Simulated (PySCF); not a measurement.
# C5H6 (cyclopentadiene): levels of theory compared

Wanted: a comparison of 6 runs (B3LYP/6-31G*, BHLYP/6-31G*, CAM-B3LYP/6-31G*, wB97M-V/6-31G*, wB97X/6-31G*, CCSD(T)/6-31G*) of C5H6 (cyclopentadiene). Input form: a Python script.

The results are computed with PySCF 2.14.0.

3 further runs of the same task are left out: 3 set aside as unsound or not needed. Runs told in other sessions of the task aren't counted.

**What is known from experiment.**

For the adiabatic first ionization energy of gaseous cyclopentadiene, mass-selected threshold photoelectron spectroscopy gives $8.57\ \mathrm{eV}$, read from the strong transition that dominates the spectrum at $m/z = 66$; the molecule was a pyrolysis product in an argon-seeded beam [2]. That study finds good agreement with the known adiabatic value and assigns the ionic ground state to removal of an electron from the $1a_2$ $\pi$ orbital [2]. A reference work lists $8.56\ \mathrm{eV}$ [1].

The total electric dipole moment is given in reference works as $0.419\ \mathrm{D}$ [4] and $0.42\ \mathrm{D}$ [3], which are the same value to two figures. By symmetry it lies along the twofold axis.

A compiled structure from microwave spectroscopy, dating from 1965, has $\mathrm{C{=}C}$ double bonds of $1.342\ \text{Å}$, a single bond of $1.469\ \text{Å}$ between them, and bonds of $1.509\ \text{Å}$ to the $\mathrm{CH_2}$ carbon, where the ring angle is $102.8^\circ$ [5]. Zero-point motion tends to make bond lengths derived from rotational spectra longer than equilibrium ones, by a few thousandths of an ångström.

The electron affinity, compiled from work of 1984, is $-1.05\ \mathrm{eV}$ and refers to an unbound anion [1]. It is the least direct value to compare, because an ordinary bound-state calculation with very diffuse functions tends towards the neutral molecule and a free electron.

Sources

[1] a printed reference work, on ionization energies and electron affinities of organic molecules
[2] "Decomposition of Picolyl Radicals at High Temperature: A Mass Selective Threshold Photoelectron Spectroscopy Study" (2019, doi:10.1002/chem.201903937)
[3] a printed reference work, on calculated versus experimental dipole moments of hydrocarbons
[4] a printed reference work, on electric dipole moments of organic molecules
[5] a printed reference work, on microwave structures of aromatic five-membered ring molecules

This is context; the session makes no direct comparison.

### Step 1. Starting point

The species is C5H6 (11 atoms), meant as a singlet with charge 0. SMILES: `C1=CCC=C1`. One bond was lengthened or shortened from a relaxed shape.

Bond lengths: C1–C2 1.342 Å, C2–C3 1.493 Å, C3–C4 1.493 Å, C1–C5 1.460 Å, C4–C5 1.342 Å, C1–H6 1.082 Å, C2–H7 1.081 Å, C3–H8 1.098 Å, C3–H9 1.098 Å, C4–H10 1.081 Å, C5–H11 1.245 Å. Some angles: C1–C2–C3 109.1°, C2–C1–C5 109.2°, C2–C3–C4 103.4°, C3–C4–C5 109.1°, C1–C5–C4 109.2°, C1–C2–H7 126.8°, C3–C2–H7 124.1°, C2–C1–H6 126.1°, C5–C1–H6 124.7°, C2–C3–H8 112.0°.

### Step 2. A single-point energy at B3LYP/6-31G(d) (spherical functions) (run 1)

The input, input.py:

```python
from pyscf import gto, dft

mol = gto.M(
    atom='''
C     -2.221226     0.746045    -0.182982
C     -1.346471    -0.048018     2.061257
C      1.344499    -0.842081     1.772884
C      1.873433    -0.383255    -0.959282
C     -0.215281     0.537797    -2.064394
H     -4.108306     1.435984    -0.566030
H     -2.380719    -0.121717     3.821914
H      1.627013    -2.830262     2.294827
H      2.610804     0.249992     3.001584
H      3.671885    -0.752130    -1.856146
H     -0.439550     1.129111    -4.330118
''',
    verbose=3,
    max_memory=1860,
    basis='6-31g*',
    unit='bohr',
)

myscf = dft.RKS(mol, xc='b3lyp')
myscf.grids.level = 5
myscf.conv_tol = 1e-10
myscf.kernel()
if not myscf.converged:
    myscf = myscf.newton().run(myscf.mo_coeff, myscf.mo_occ)

e_final = myscf.e_tot
print('Final energy', e_final)
```

Run with:

```bash
$ OMP_NUM_THREADS=1 python input.py
```

The log of the run:

```text
<dir> SyntaxWarning: invalid escape sequence '\W'
  S = {(paw_set(r)[0], bool(re.search(r"spin_orbit\W+true|paw_fr", str((r.get("files") or {}).get("input") or "")) or re.search("(?i)spin.orbit\W+(value\W+)?(true|yes)|value\W+spin-orbit", json.dumps(r.get("inputs"), default=str)))) for r in records}
converged SCF energy = -194.084348474566
Final energy -194.08434847456633
```

It took 22 s on 1 thread of Arm Neoverse V1, shared host; peak memory 0.41 GiB.

### Step 3. A single-point energy at BHLYP/6-31G(d) (spherical functions) (run 2)

The input, calc.py:

```python
from pyscf import gto, dft

molecule = gto.M(
    atom='''
C     -1.175422     0.394790    -0.096830
C     -0.712522    -0.025410     1.090770
C      0.711478    -0.445610     0.938170
C      0.991378    -0.202810    -0.507630
C     -0.113922     0.284590    -1.092430
H     -2.174022     0.759890    -0.299530
H     -1.259822    -0.064410     2.022470
H      0.860978    -1.497710     1.214370
H      1.381578     0.132290     1.588370
H      1.943078    -0.398010    -0.982230
H     -0.232600     0.597500    -2.291400
''',
    basis='6-31g*',
    charge=0,
    spin=0,
    max_memory=1860,
    verbose=3,
)

mf = dft.RKS(molecule)
mf.xc = 'bhandhlyp'
mf.grids.level = 5
mf.conv_tol = 1e-10
mf.kernel()
if not mf.converged:
    mf = mf.newton().run(mf.mo_coeff, mf.mo_occ)

energy = mf.e_tot
print('E = %.10f Eh' % energy)
```

Run with:

```bash
$ OMP_NUM_THREADS=1 python calc.py
```

The log of the run:

```text
<dir> SyntaxWarning: invalid escape sequence '\W'
  S = {(paw_set(r)[0], bool(re.search(r"spin_orbit\W+true|paw_fr", str((r.get("files") or {}).get("input") or "")) or re.search("(?i)spin.orbit\W+(value\W+)?(true|yes)|value\W+spin-orbit", json.dumps(r.get("inputs"), default=str)))) for r in records}
converged SCF energy = -193.957536377444
E = -193.9575363774 Eh
```

It took 23 s on 1 thread of Arm Neoverse V1, shared host; peak memory 0.41 GiB.

Runs 3 to 4 aren't shown in full; the table further down has their settings and results.

### Step 4. A single-point energy at wB97X/6-31G(d) (spherical functions) (run 5)

The input, input.py:

```python
from pyscf import gto, dft

mol = gto.M(
    atom=[
    ('C', (-1.175422, 0.394790, -0.096830)),
    ('C', (-0.712522, -0.025410, 1.090770)),
    ('C', (0.711478, -0.445610, 0.938170)),
    ('C', (0.991378, -0.202810, -0.507630)),
    ('C', (-0.113922, 0.284590, -1.092430)),
    ('H', (-2.174022, 0.759890, -0.299530)),
    ('H', (-1.259822, -0.064410, 2.022470)),
    ('H', (0.860978, -1.497710, 1.214370)),
    ('H', (1.381578, 0.132290, 1.588370)),
    ('H', (1.943078, -0.398010, -0.982230)),
    ('H', (-0.232600, 0.597500, -2.291400)),
],
    max_memory=1860,
    basis='6-31g*',
    verbose=4,
)

mf = dft.RKS(mol, xc='wb97x')
mf.grids.level = 5
mf.conv_tol = 1e-10
mf.kernel()
if not mf.converged:
    mf = mf.newton().run(mf.mo_coeff, mf.mo_occ)

energy = mf.e_tot
print('E(%s) = %.9f' % ('WB97X', energy))
```

Run with:

```bash
$ OMP_NUM_THREADS=1 python input.py
```

The log of the run:

```text
<dir> SyntaxWarning: invalid escape sequence '\W'
  S = {(paw_set(r)[0], bool(re.search(r"spin_orbit\W+true|paw_fr", str((r.get("files") or {}).get("input") or "")) or re.search("(?i)spin.orbit\W+(value\W+)?(true|yes)|value\W+spin-orbit", json.dumps(r.get("inputs"), default=str)))) for r in records}

PySCF version 2.14.0

[... 80 lines left out ...]
converged SCF energy = -194.029942101162
E(WB97X) = -194.029942101
```

It took 34 s on 1 thread of Arm Neoverse V1, shared host; peak memory 0.41 GiB.

### Step 5. A single-point energy at CCSD(T)/6-31G(d) (spherical functions) (run 6)

The input, job.py:

```python
from pyscf import gto, scf, cc

mol = gto.Mole()
mol.atom = '''
C     -1.175422     0.394790    -0.096830
C     -0.712522    -0.025410     1.090770
C      0.711478    -0.445610     0.938170
C      0.991378    -0.202810    -0.507630
C     -0.113922     0.284590    -1.092430
H     -2.174022     0.759890    -0.299530
H     -1.259822    -0.064410     2.022470
H      0.860978    -1.497710     1.214370
H      1.381578     0.132290     1.588370
H      1.943078    -0.398010    -0.982230
H     -0.232600     0.597500    -2.291400
'''
mol.max_memory = 1860
mol.spin = 0
mol.verbose = 4
mol.basis = '6-31g*'
mol.build()

mf = scf.RHF(mol)
mf.conv_tol = 1e-10
mf.kernel()
if not mf.converged:
    mf = mf.newton().run(mf.mo_coeff, mf.mo_occ)

mycc = cc.CCSD(mf, frozen=5)
mycc.kernel()
e_t = mycc.ccsd_t()
energy = mycc.e_tot + e_t
print('E(%s) = %.9f' % ('CCSD(T)', energy))
```

Run with:

```bash
$ OMP_NUM_THREADS=1 python job.py
```

The log of the run:

```text
<dir> SyntaxWarning: invalid escape sequence '\W'
  S = {(paw_set(r)[0], bool(re.search(r"spin_orbit\W+true|paw_fr", str((r.get("files") or {}).get("input") or "")) or re.search("(?i)spin.orbit\W+(value\W+)?(true|yes)|value\W+spin-orbit", json.dumps(r.get("inputs"), default=str)))) for r in records}

PySCF version 2.14.0

[... 69 lines left out ...]
converged SCF energy = -192.774451511173
[... 12 lines left out ...]
Init t2, MP2 energy = -193.405162311744  E_corr(MP2) -0.630710800570594
[... 12 lines left out ...]
CCSD converged
[... 2 lines left out ...]
E(CCSD(T)) = -193.475134191
```

It took 33 s on 1 thread of Arm Neoverse V1, shared host; peak memory 0.4 GiB.

### Step 6. All runs side by side

```csv
run,level,nlc grid,integration grid,energy (Eh),dipole moment (D) of the reference,HOMO energy (eV),LUMO energy (eV),wall time
1,B3LYP/6-31G* (spherical functions),–,5,-194.084348,0.56,-5.79,-0.25,22 s
2,BHLYP/6-31G* (spherical functions),–,5,-193.957536,0.51,-6.92,1.05,23 s
3,CAM-B3LYP/6-31G* (spherical functions),–,5,-193.962970,0.54,-7.31,1.16,35 s
4,wB97M-V/6-31G* (spherical functions),1,5,-193.989722,0.54,-8.25,2.13,2.2 min
5,wB97X/6-31G* (spherical functions),–,5,-194.029942,0.55,-8.39,2.13,34 s
6,CCSD(T)/6-31G* (spherical functions),–,–,-193.475134,0.45,-8.24,3.77,33 s
```

### Step 7. Results

```
                                          quantity          value
                               run 6: total energy  -193.47513 Eh
       run 6: dipole moment (Hartree–Fock density)         0.45 D
        run 6: HOMO energy (Hartree–Fock orbitals)       -8.24 eV
        run 6: LUMO energy (Hartree–Fock orbitals)        3.77 eV
      run 6: HOMO–LUMO gap (Hartree–Fock orbitals)       12.01 eV
run 6: correlation energy (5 core orbitals frozen)     -700.7 mEh
                             run 6: (T) correction     -27.11 mEh
                              run 6: T1 diagnostic          0.011
```

Over runs 1, 2, 3, 4, 5 the dipole moment (its size) runs from 0.51 D (BHLYP/6-31G*) to 0.56 D (B3LYP/6-31G*). Over runs 1, 2, 3, 4, 5 the HOMO–LUMO gap runs from 5.54 eV (B3LYP/6-31G*) to 10.52 eV (wB97X/6-31G*). Totals of different functionals can't be ranked against each other. All runs together took 4.6 min, the longest 2.2 min.
